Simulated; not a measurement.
# TiO2: a relaxation, part 3 of 3

Aim: for TiO2, find the bulk's equilibrium cell, then relax bulk Au.

DFT PBE, scalar-relativistic, plane waves, PAW.

### 4 Changing settings: hubbard.sites [{species: Ti, l: d, u_eff: 4.0}], hubbard.double_counting fll, preconditioner ldos

input.yaml

```yaml
crystal:
  lattice:
    - [-1.8995999947, 1.8995999947, 4.8488731916]
    - [1.8995999947, -1.8995999947, 4.8488731916]
    - [1.8995999947, 1.8995999947, -4.8488731916]
  atoms:
    - { symbol: Ti, position: [0.0, 0.0, 0.0] }
    - { symbol: Ti, position: [0.75, 0.25, 0.5] }
    - { symbol: O, position: [0.9564814581, 0.4564814581, 0.5] }
    - { symbol: O, position: [0.2064814581, 0.2064814581, 0.0] }
    - { symbol: O, position: [0.5435185419, 0.0435185419, 0.5] }
    - { symbol: O, position: [0.7935185419, 0.7935185419, 0.0] }
basis:
  ecutwfc: 420
kpoints:
  mp_grid: { grid: [10, 10, 10] }
hamiltonian:
  xc: pbe
  hubbard: { sites: [{ species: Ti, l: d, u_eff: 4.0 }], double_counting: fll }
scf:
  occupations: { method: gaussian, width: 0.02 }
  mixing: { preconditioner: ldos }
output:
  forces: true
  eigenvalues: true
  stress: true
```

Started as:

```
dft run input.yaml --threads 8 --pin off --max-ram 20480MiB --backend cpu --events-out ev --progress --plain --runs-dir out
```

Output, shortened:

```text
Warning: RAYON_NUM_THREADS=8 ignored (pool sized by the plan → 8); use --threads N
[...]
Ti: projections on atomic orbitals take those of the free atom [Ne] 3s2 3p6 3d2 4s2, of charge +0.00 (hamiltonian.pseudopotentials.projection_atoms); the dataset's partial waves leave at most 4.1e-7 of an orbital's norm unspanned inside its sphere
[...]
  atom   3  O     -0.00000000     0.00000000    -0.04090260
  atom   4  O     -0.00000000    -0.00000000    -0.04090260
  atom   5  O      0.00000000     0.00000000     0.04090260
  atom   6  O      0.00000000     0.00000000     0.04090260
[...]
--- Stress (GPa, compression-positive) ---
        3.460507       0.000000       0.000000
        0.000000       3.460507      -0.000000
        0.000000       0.000000       2.589998
  P = ⅓ Tr σ = 3.1703 GPa (31.703 kbar)
--- Band table (eV; the first three rows and the last of 102) ---
[...]
Occupation matrices written to <dir>
```

Run time: 2.9 s. Hardware: 8 threads of Arm Neoverse V1, shared host; peak memory 0.69 GiB.

| run | ending | energy change | pressure (GPa) | gap (eV) | force (eV/Å) | cycles | time |
| --- | --- | --- | --- | --- | --- | --- | --- |
| step 3 | converged | 0 | 0.0 | 2.14 | 0.00 | - | 14 s |
| variant | converged | +1.11 eV/atom (U changed: no physical gain or loss) | 3.2 | 2.63 | 0.04 | 10 | 2.9 s |

Changing the Hubbard U and mixing moves the energy by +1.11 eV/atom, and the pressure goes from 0.0 to 3.2 GPa, the gap on the mesh goes from 2.14 to 2.63 eV and the largest force goes from 0.00 to 0.04 eV/Å. The U term adds an energy of its own, so the shift says nothing about which run is better. U shifts the shell's levels, filled ones down and empty ones up, which widens the gap here.

### 5 The second crystal, Au

It takes space group Fm-3m (No. 225, cubic). Conventional cell: a = 4.171 Å, b = 4.171 Å, c = 4.171 Å, α = 90.00°, β = 90.00°, γ = 90.00°. Au (site symmetry m-3m) has 12 Au at 2.95 Å as nearest neighbours.

### 6 A first look at the start (Au)

input.yaml

```yaml
crystal:
  lattice:
    - [0.0, 2.08564427, 2.08564427]
    - [2.08564427, 0.0, 2.08564427]
    - [2.08564427, 2.08564427, 0.0]
  atoms:
    - { symbol: Au, position: [0.0, 0.0, 0.0] }
basis:
  ecutwfc: 420
kpoints:
  mp_grid: { grid: [8, 8, 8] }
hamiltonian:
  xc: pbe
scf:
  occupations: { method: gaussian, width: 0.1 }
output:
  forces: true
  stress: true
  eigenvalues: true
```

Started as:

```
dft run input.yaml --threads 8 --pin off --max-ram 20480MiB --backend cpu --events-out ev --progress --plain --runs-dir out
```

Output, shortened:

```text
Warning: RAYON_NUM_THREADS=8 ignored (pool sized by the plan → 8); use --threads N
[...]
Pseudopotentials: kind: paw
Pseudopotential: Au, paw, valence charge 19, recommended cutoff 420 eV (normal), Au.paw
Functional definition: PBE
[...]
Crystal: 1 atoms, lattice volume = 18.145 Å³
Basis set: ecut = 420 eV, 339 PW (Γ), exchange–correlation on 40×40×40 points (8 copies of the dense FFT grid, shifted against one another)
[...]
--- Forces (eV/Å), atoms counted from 1 ---
  atom   1  Au     0.00000000     0.00000000    -0.00000000
[...]
--- Stress (GPa, compression-positive) ---
       -0.602096      -0.000000       0.000000
        0.000000      -0.602096       0.000000
        0.000000      -0.000000      -0.602096
  P = ⅓ Tr σ = -0.6021 GPa (-6.021 kbar)
--- Band table (eV; the first three rows and the last of 29) ---
  k-point 0: bands = ["-86.2541", "-37.6245", "-37.6245", "-37.6245", "9.7389", "14.6002", "14.6002", "14.6002", "15.9618", "15.9618", "33.5020", "37.1449", "37.1449", "37.1449"]
[...]
```

Run time: 0.26 s. Hardware: 8 threads of Arm Neoverse V1, shared host; peak memory 0.27 GiB.

Read-out: pressure -0.6 GPa, largest force 0.00 eV/Å, gap on this mesh none (metal). By this gap the next run takes a mesh of 18×18×18.

### 7 Relaxing cell and atoms (Au)

input.yaml, as its differences from that of step 6:

```diff
@@ -10,3 +10,3 @@
 kpoints:
-  mp_grid: { grid: [8, 8, 8] }
+  mp_grid: { grid: [18, 18, 18] }
 hamiltonian:
@@ -19 +19,10 @@
   eigenvalues: true
+  write_density: true
+  write_potential: true
+  elf: true
+  volumetric_format: npy
+relax:
+  adjacent_minimum: "off"
+  f_tol: 0.005
+  max_steps: 80
+  cell: { stress_tol: 0.05 }
```

Started as:

```
dft run input.yaml --threads 8 --pin off --max-ram 20480MiB --backend cpu --events-out ev --progress --plain --runs-dir out
```

Output:

```text
Warning: RAYON_NUM_THREADS=8 ignored (pool sized by the plan → 8); use --threads N
Engine: dft, aarch64-unknown-linux-gnu
Pseudopotentials: kind: paw
Pseudopotential: Au, paw, valence charge 19, recommended cutoff 420 eV (normal), Au.paw
Functional definition: PBE
  parameter kappa = 0.804
  parameter beta = 0.06672455060314922
  exchange = pbe_x(kappa = kappa, mu = beta*pi^2/3)
  correlation = pbe_c(beta = beta)
Crystal: 1 atoms, lattice volume = 18.145 Å³
Basis set: ecut = 420 eV, 339 PW (Γ), exchange–correlation on 40×40×40 points (8 copies of the dense FFT grid, shifted against one another)
Bands: 14, of which v1, the nominal top of the filled ones, is band 10 counted from 1 (9 counted from 0)
Symmetry: 48 space group operations
Space group: Fm-3m (ITA 225), of the structure as read, at distance tolerance 2.6e-5 Å
k-points: 195 of 5832
Non-local potential: Au, projectors of the file, l = 0: 3, l = 1: 2, l = 2: 2, l = 3: 1
PAW form: soft (Blöchl's): semilocal exchange-correlation on the pseudo side does not see the compensation charge
PAW one-centre angular grid: Au, 590 points (default); XC on 64 Gauss nodes
Initial density: superposition of atomic densities (neutral atoms: chi_scale 0, normalization atom), corrected by the library's trained network
Initial wavefunctions: pseudopotential atomic-orbital guess
Functional: x = pbe(κ = 0.804, μ = 0.2195149727645171), c = pbe(β = 0.06672455060314922)
SCF iter   1: F=—  HF=-13149.328300 eV  |F-HF|=—  |Δ(HF+E_count)|=         —  Δρ=1.43e-3  dr2=5.62e-5  ethr=1.77e-3  ⟨swp⟩=4.7  Hψ=13742  notcnv=0
preconditioner: auto → none  [metal: Δε(μ)=0.047 eV  Ē_g=15.402 eV  σ=0.100 eV  W_gap=0.26  n_scr=8 (ndim 8)  ℏωp=28.9 eV  f_vac=0.000  D(μ)=0.25/eV (n_scr^D=0)  sad-step TF]
SCF iter   2: F=—  HF=-13149.328678 eV  |F-HF|=—  |Δ(HF+E_count)|=   3.78e-4  Δρ=8.04e-4  dr2=2.05e-5  ethr=2.96e-7  ⟨swp⟩=2.2  Hψ=6157  notcnv=0
SCF iter   3: F=—  HF=-13149.328760 eV  |F-HF|=—  |Δ(HF+E_count)|=   8.26e-5  Δρ=4.53e-5  dr2=2.13e-7  ethr=1.08e-7  ⟨swp⟩=2.0  Hψ=3738  notcnv=0
SCF iter   4: F=—  HF=-13149.328760 eV  |F-HF|=—  |Δ(HF+E_count)|=   7.15e-8  Δρ=2.88e-5  dr2=1.35e-7  ethr=1.12e-9  ⟨swp⟩=2.5  Hψ=4180  notcnv=0
iter 5 did not close the SCF: its close was put off for the readings that it lacked (scf_convergence_deferred on its scf_iter line)
SCF iter   5: F=-13149.328760 eV  HF=-13149.328760 eV  |F-HF|=4.55e-10  |Δ(HF+E_count)|=   4.50e-8  Δρ=5.49e-6  dr2=2.34e-9  ethr=7.11e-10  ⟨swp⟩=2.1  Hψ=3745  notcnv=0
SCF iter   6: F=-13149.328760 eV  HF=-13149.328760 eV  |F-HF|=1.64e-11  |Δ(HF+E_count)|=   1.12e-9  Δρ=6.93e-7  dr2=4.18e-11  ethr=1.23e-11  ⟨swp⟩=5.3  Hψ=14179  notcnv=0
SCF 1 converged in 6 iterations: F = -13149.328760 eV  dr2 = 4.18e-11
relax step   1: F+E_penalty+E_count = -13149.32876029 eV  Δ(F+E_penalty+E_count) = +0.000e0 eV  max|allowed force component| = 0.000e0 eV/Å  Δτ_max = 0.0000 Å  P = -1.324 GPa  Ω = 18.145 Å³  (6 SCF iters, dr2 threshold 1.00e-7 eV, accepted)
Crystal: 1 atoms, lattice volume = 17.687 Å³
Basis set: ecut = 420 eV, 331 PW (Γ), exchange–correlation on 40×40×40 points (8 copies of the dense FFT grid, shifted against one another)
Initial density: handed on by an earlier stage of this run
Initial wavefunctions: those handed on with the density
iter 1 solved again at ethr=3.09e-6 eV; its pass at ethr=3.10e-3 eV (dr2=5.88e-4 eV) is discarded
SCF iter   1: F=—  HF=-13149.327744 eV  |F-HF|=—  |Δ(HF+E_count)|=         —  Δρ=1.67e-3  dr2=5.29e-4  ethr=3.09e-6  ⟨swp⟩=1.9  Hψ=18721  notcnv=0
preconditioner: auto → none  [metal: Δε(μ)=0.026 eV  Ē_g=15.649 eV  σ=0.100 eV  W_gap=0.14  n_scr=8 (ndim 8)  ℏωp=29.3 eV  f_vac=0.000  D(μ)=0.26/eV (n_scr^D=0)]
SCF iter   2: F=—  HF=-13149.327611 eV  |F-HF|=—  |Δ(HF+E_count)|=   1.33e-4  Δρ=7.42e-4  dr2=4.14e-5  ethr=2.79e-6  ⟨swp⟩=2.0  Hψ=3692  notcnv=0
SCF iter   3: F=—  HF=-13149.327596 eV  |F-HF|=—  |Δ(HF+E_count)|=   1.55e-5  Δρ=2.95e-4  dr2=7.31e-6  ethr=2.18e-7  ⟨swp⟩=2.9  Hψ=4605  notcnv=0
SCF iter   4: F=—  HF=-13149.327595 eV  |F-HF|=—  |Δ(HF+E_count)|=   4.61e-7  Δρ=6.82e-5  dr2=3.49e-7  ethr=3.85e-8  ⟨swp⟩=1.0  Hψ=2732  notcnv=0
SCF iter   5: F=-13149.327595 eV  HF=-13149.327595 eV  |F-HF|=8.08e-10  |Δ(HF+E_count)|=   4.44e-8  Δρ=7.61e-6  dr2=3.42e-9  ethr=5.26e-10  ⟨swp⟩=7.0  Hψ=13853  notcnv=0
SCF 2 converged in 5 iterations: F = -13149.327595 eV  dr2 = 3.42e-9
relax step   2: F+E_penalty+E_count = -13149.32759512 eV  Δ(F+E_penalty+E_count) = +1.165e-3 eV  max|allowed force component| = 0.000e0 eV/Å  Δτ_max = 0.0000 Å  P = +2.354 GPa  Ω = 17.687 Å³  energy of the carried Pulay correction = +1.512e-4 eV  (5 SCF iters, dr2 threshold 1.00e-7 eV, rejected (line search))
Crystal: 1 atoms, lattice volume = 17.977 Å³
iter 1 solved again at ethr=9.73e-7 eV; its pass at ethr=3.10e-3 eV (dr2=1.85e-4 eV) is discarded
SCF iter   1: F=—  HF=-13149.329599 eV  |F-HF|=—  |Δ(HF+E_count)|=         —  Δρ=1.06e-3  dr2=2.18e-4  ethr=9.73e-7  ⟨swp⟩=1.9  Hψ=19033  notcnv=0
preconditioner: auto → none  [metal: Δε(μ)=0.042 eV  Ē_g=15.502 eV  σ=0.100 eV  W_gap=0.23  n_scr=8 (ndim 8)  ℏωp=29.0 eV  f_vac=0.000  D(μ)=0.25/eV (n_scr^D=0)]
SCF iter   2: F=—  HF=-13149.329549 eV  |F-HF|=—  |Δ(HF+E_count)|=   4.96e-5  Δρ=4.77e-4  dr2=1.77e-5  ethr=9.73e-7  ⟨swp⟩=2.0  Hψ=3726  notcnv=0
SCF iter   3: F=—  HF=-13149.329542 eV  |F-HF|=—  |Δ(HF+E_count)|=   6.95e-6  Δρ=1.88e-4  dr2=3.09e-6  ethr=9.29e-8  ⟨swp⟩=2.8  Hψ=4610  notcnv=0
SCF iter   4: F=—  HF=-13149.329542 eV  |F-HF|=—  |Δ(HF+E_count)|=   6.51e-8  Δρ=4.33e-5  dr2=1.45e-7  ethr=1.63e-8  ⟨swp⟩=1.0  Hψ=2730  notcnv=0
SCF iter   5: F=—  HF=-13149.329541 eV  |F-HF|=—  |Δ(HF+E_count)|=   1.10e-6  Δρ=4.81e-6  dr2=1.43e-9  ethr=7.65e-10  ⟨swp⟩=3.0  Hψ=4461  notcnv=0
SCF iter   6: F=-13149.329541 eV  HF=-13149.329541 eV  |F-HF|=1.09e-11  |Δ(HF+E_count)|=  4.04e-10  Δρ=2.63e-7  dr2=9.82e-12  ethr=1.00e-12  ⟨swp⟩=3.9  Hψ=12431  notcnv=0
SCF 3 converged in 6 iterations: F = -13149.329541 eV  dr2 = 9.82e-12
relax step   3: F+E_penalty+E_count = -13149.32954122 eV  Δ(F+E_penalty+E_count) = -7.809e-4 eV  max|allowed force component| = 0.000e0 eV/Å  Δτ_max = 0.0000 Å  P = -0.053 GPa  Ω = 17.977 Å³  energy of the carried Pulay correction = +5.489e-5 eV  (6 SCF iters, accepted)
Crystal: 1 atoms, lattice volume = 17.971 Å³
iter 1 solved again at ethr=3.73e-10 eV; its pass at ethr=3.10e-3 eV (dr2=7.09e-8 eV) is discarded
SCF iter   1: F=—  HF=-13149.329545 eV  |F-HF|=—  |Δ(HF+E_count)|=         —  Δρ=2.48e-5  dr2=1.21e-7  ethr=3.73e-10  ⟨swp⟩=2.0  Hψ=17786  notcnv=0
preconditioner: auto → none  [metal: Δε(μ)=0.040 eV  Ē_g=15.499 eV  σ=0.100 eV  W_gap=0.22  n_scr=8 (ndim 8)  ℏωp=29.1 eV  f_vac=0.000  D(μ)=0.26/eV (n_scr^D=0)]
SCF iter   2: F=—  HF=-13149.329545 eV  |F-HF|=—  |Δ(HF+E_count)|=   1.97e-7  Δρ=1.12e-5  dr2=9.87e-9  ethr=3.73e-10  ⟨swp⟩=2.0  Hψ=3806  notcnv=0
SCF iter   3: F=-13149.329545 eV  HF=-13149.329545 eV  |F-HF|=2.16e-10  |Δ(HF+E_count)|=   2.72e-9  Δρ=4.41e-6  dr2=1.68e-9  ethr=3.64e-11  ⟨swp⟩=6.0  Hψ=11990  notcnv=0
SCF 4 converged in 3 iterations: F = -13149.329545 eV  dr2 = 1.68e-9
relax step   4: F+E_penalty+E_count = -13149.32954458 eV  Δ(F+E_penalty+E_count) = -3.360e-6 eV  max|allowed force component| = 0.000e0 eV/Å  Δτ_max = 0.0000 Å  P = +0.001 GPa  Ω = 17.971 Å³  energy of the carried Pulay correction = +5.715e-5 eV  (3 SCF iters, dr2 threshold 6.92e-9 eV, accepted)
Initial wavefunctions: pseudopotential atomic-orbital guess (no wavefunctions were taken with the density)
iter 1 solved again at ethr=1.20e-9 eV; its pass at ethr=3.10e-3 eV (dr2=2.29e-7 eV) is discarded
SCF iter   1: F=—  HF=-13149.329484 eV  |F-HF|=—  |Δ(HF+E_count)|=         —  Δρ=2.57e-5  dr2=2.34e-8  ethr=1.20e-9  ⟨swp⟩=4.2  Hψ=22943  notcnv=0
SCF iter   2: F=—  HF=-13149.329484 eV  |F-HF|=—  |Δ(HF+E_count)|=   1.65e-7  Δρ=1.14e-5  dr2=4.66e-9  ethr=1.23e-10  ⟨swp⟩=2.8  Hψ=4593  notcnv=0
SCF iter   3: F=—  HF=-13149.329484 eV  |F-HF|=—  |Δ(HF+E_count)|=   2.22e-9  Δρ=2.78e-6  dr2=1.03e-9  ethr=2.45e-11  ⟨swp⟩=2.4  Hψ=4164  notcnv=0
SCF iter   4: F=—  HF=-13149.329484 eV  |F-HF|=—  |Δ(HF+E_count)|=  1.95e-10  Δρ=6.32e-7  dr2=1.19e-11  ethr=5.41e-12  ⟨swp⟩=2.6  Hψ=4239  notcnv=0
SCF iter   5: F=-13149.329484 eV  HF=-13149.329484 eV  |F-HF|=1.82e-12  |Δ(HF+E_count)|=  4.18e-11  Δρ=1.28e-8  dr2=1.16e-14  ethr=1.00e-12  ⟨swp⟩=4.9  Hψ=9974  notcnv=0
SCF 5 converged in 5 iterations: F = -13149.329484 eV  dr2 = 1.16e-14
relax step   5: F+E_penalty+E_count = -13149.32948392 eV  Δ(F+E_penalty+E_count) = +6.065e-5 eV  max|allowed force component| = 0.000e0 eV/Å  Δτ_max = 0.0000 Å  P = +0.003 GPa  Ω = 17.971 Å³  stress off target by 2.91e-3 GPa  SCF on the basis re-selected at this cell (its energy is not comparable with the rows above)  (5 SCF iters)
basis re-selected at this cell: Δ(F+E_penalty+E_count) = +6.065e-5 eV, ΔP = +0.002 GPa vs the last step (what re-selecting the basis moved, of the pressure what is left beyond the Pulay correction that the steps carried, after the strain that the cell walked since its last selection, with what the two solves' SCF thresholds leave and, on support functions, any second-order correction that the steps lacked; it is no measure of the basis error at this ecutwfc). This SCF's stress stands 2.91e-3 GPa from its target on what of the cell is left free (relax.cell.stress_tol is 5.00e-2 GPa) and its largest allowed force component is 0.00e0 eV/Å (relax.f_tol is 5.00e-3 eV/Å): within both
SCF converged after 5 iterations
Free energy (F): -13149.329484 eV
Harris-Foulkes:  -13149.329484 eV  (|F-HF|=1.82e-12)
Internal energy: -13149.328203 eV  (E = F + TS)
E sigma→0 (E₀):  -13149.328843 eV
Entropy (-TS):   -0.001281 eV (-1.281 meV/atom)
Fermi energy:    19.171734 eV
--- Per-component energies (eV) ---
  E_band       = -229.652089
  E_kinetic    = 604.110335
  E_local      = -1782.957651  (includes V_loc(G=0)·N_el)
  E_nonlocal   = 74.381879
  E_hartree    = 755.588142
  E_xc         = -227.660325
  E_vxc        = -274.756916  (∫ρ·V_xc dr)
  E_paw        = -9706.755957  (= ΣΔE_a)
  E_vpaw       = -361.607402  (= ΣTr[D̂ρ^β])
  E_aug_tail   = 0.001385  (compensation charges beyond the density's cutoff)
  E_ewald      = -2866.036011
  E_smearing   = -0.001281  (= −TS)
  E_closure    = 0.000000  (closes the sum)
  Σ components = -13149.329484   (vs F -13149.329484, Δ=0.00e0)
--- Forces (eV/Å), atoms counted from 1 ---
  atom   1  Au     0.00000000     0.00000000     0.00000000
  max |Σ_I F_I| component: 3.70e-32 eV/Å
--- Stress (GPa, compression-positive) ---
        0.002906      -0.000000      -0.000000
       -0.000000       0.002906      -0.000000
       -0.000000      -0.000000       0.002906
  P = ⅓ Tr σ = 0.0029 GPa (0.029 kbar)
--- Band table (eV; the first three rows and the last of 195) ---
  k-point 0: bands = ["-86.0453", "-37.4123", "-37.4123", "-37.4123", "9.8931", "14.7985", "14.7985", "14.7985", "16.1827", "16.1827", "33.7448", "37.4426", "37.4426", "37.4426"]
  k-point 1: bands = ["-86.0450", "-37.4177", "-37.4131", "-37.4131", "9.9963", "14.7666", "14.8331", "14.8331", "16.1674", "16.1674", "33.8564", "36.7323", "37.5543", "37.5543"]
  k-point 2: bands = ["-86.0442", "-37.4332", "-37.4155", "-37.4155", "10.2977", "14.6858", "14.9234", "14.9234", "16.1367", "16.1367", "34.0709", "35.2888", "37.8656", "37.8656"]
  k-point 194: bands = ["-86.0334", "-37.5396", "-37.5223", "-37.4817", "13.6021", "14.0783", "14.7200", "16.1107", "17.5768", "23.6864", "24.6712", "25.9996", "28.3306", "40.6747"]
--- Relaxed structure (4 steps of the walk, 3 accepted, 1 SCFs on fresh bases) ---
  F+E_penalty+E_count = -13149.32948392 eV   max|allowed force component| = 0.000e0 eV/Å   (the final SCF, on the basis selected at the relaxed cell)
  cell:  # Å, volume = 17.9705 Å³
    - [-4.538078674998809e-35, 2.078948077817801, 2.078948077817801]
    - [2.078948077817801, -9.593617197485054e-35, 2.078948077817801]
    - [2.078948077817801, 2.078948077817801, 6.329407447112489e-35]
  atoms:
    - { symbol: Au, position: [0.0, 0.0, 0.0] }
```

Wall time 2.7 s (8 threads of Arm Neoverse V1, shared host); peak memory 0.35 GiB.

Relaxation path:

| step | energy from step 1 (eV/cell) | largest force component (eV/Å) | pressure (GPa) | volume (Å³) |
| --- | --- | --- | --- | --- |
| 1 | 0.0000 | 0.0000 | -1.32 | 18.14 |
| 2 | 0.0012 | 0.0000 | 2.35 | 17.69 |
| 3 | -0.0008 | 0.0000 | -0.05 | 17.98 |
| 4 | -0.0008 | 0.0000 | 0.00 | 17.97 |
| 5 | -0.0007 | 0.0000 | 0.00 | 17.97 |

Step 1 is the start. Step 5 repeats the geometry before it on a plane-wave basis chosen anew for that cell, so its energy need not be comparable with the rows above. Step 2 was tried and not accepted.

Lengths and angles in the start's conventional setting:

|  | before | after | change |
| --- | --- | --- | --- |
| a (Å) | 4.171 | 4.158 | -0.3 % |
| b (Å) | 4.171 | 4.158 | -0.3 % |
| c (Å) | 4.171 | 4.158 | -0.3 % |
| volume (Å³/atom) | 18.14 | 17.97 | -1.0 % |
| shortest distance (Å) | 2.950 | 2.940 | -0.3 % |
| space group (0.01 Å) | Fm-3m | Fm-3m | same |

Forces and stress were held to the start's 48 operations: a distortion of lower symmetry was not tested.

Axes a, b and c in the maps are those of this run's conventional cell (a, b, c = 4.158, 4.158, 4.158 Å).

Density in a lattice plane of the grid's cell (edges 4.16 and 4.16 Å, at 0.000 of the third edge), which holds Au.

Values in e/Å³, 12 rows by 12 columns:
```
10.52  7.53  2.78  0.57  0.19  0.12  0.11  0.12  0.19  0.57  2.78  7.55
 4.06  2.78  0.98  0.35  0.21  0.19  0.20  0.19  0.21  0.35  0.98  2.78
 0.75  0.57  0.35  0.27  0.35  0.57  0.75  0.57  0.35  0.27  0.35  0.57
 0.20  0.19  0.21  0.35  0.98  2.78  4.06  2.78  0.98  0.35  0.21  0.19
 0.11  0.12  0.19  0.57  2.78  7.53 10.52  7.55  2.78  0.57  0.19  0.12
 0.09  0.11  0.20  0.75  4.06 10.52 14.91 10.52  4.06  0.75  0.20  0.11
 0.11  0.12  0.19  0.57  2.78  7.55 10.52  7.53  2.78  0.57  0.19  0.12
 0.20  0.19  0.21  0.35  0.98  2.78  4.06  2.78  0.98  0.35  0.21  0.19
 0.75  0.57  0.35  0.27  0.35  0.57  0.75  0.57  0.35  0.27  0.35  0.57
 4.06  2.78  0.98  0.35  0.21  0.19  0.20  0.19  0.21  0.35  0.98  2.78
10.52  7.55  2.78  0.57  0.19  0.12  0.11  0.12  0.19  0.57  2.78  7.53
14.91 10.52  4.06  0.75  0.20  0.11  0.09  0.11  0.20  0.75  4.06 10.52
```
Columns run along the first of these edges and rows up along the second, over one cell in 12 and 12 even steps from the bottom left corner. Atoms in the plane (fractional): Au at (0.00, 0.00), Au at (0.50, 0.50).

ELF in the same plane.

Ten even steps from '0' (0.10) to '9' (0.78):
```
987664321000000012345678
776653211000000011235667
665542211001110011224556
554322111111111111122345
332211111223332211111223
111111122345554322111111
110011224556665542211001
000011235667776653211000
000012346678987654321000
000012346789998764321000
000012345678987664321000
000011235667776653211000
110011224556665542211001
111111122345554322111111
332211111223332211111223
554322111111111111122345
665542211001110011224556
776653211000000011235667
987654321000000012346678
998764321000000012346789
```
Columns run along the first of these edges and rows up along the second, over one cell in 24 and 20 even steps from the bottom left corner. Atoms in the plane (fractional): Au at (0.00, 0.00), Au at (0.50, 0.50).

Both are smooth fields of the valence electrons: close to the nuclei they are not physical.

### 8 Outcome

What follows sums up all 3 parts. Changes of volume or cell count from the first structure of part 1.

| quantity | value |
| --- | --- |
| bulk: relaxed cell (conventional) | a = 3.799 Å, b = 3.799 Å, c = 9.698 Å, α = 90.00°, β = 90.00°, γ = 90.00° |
| bulk: space group (0.01 Å) | I4_1/amd (No. 141) |
| bulk: volume | 11.66 Å³/atom |
| bulk: formation energy (elements from runs with the same settings, not shown) | -3.05 eV/atom |

**Reading.** The bulk's relaxed volume is 1.8 % larger than at the start. Measured lattice constant a of TiO2: 3.7842 Å (a printed reference work, textbook). This calculation gives 3.799 Å (+0.4 %). Against the measured lattice constant c of TiO2, 9.5146 Å (a printed reference work, textbook), the calculated 9.698 Å is off by +1.9 %. That is the cell relaxed with PBE, without thermal expansion or zero-point motion. These runs have no spin-orbit coupling; with Au it would split and shift bands.
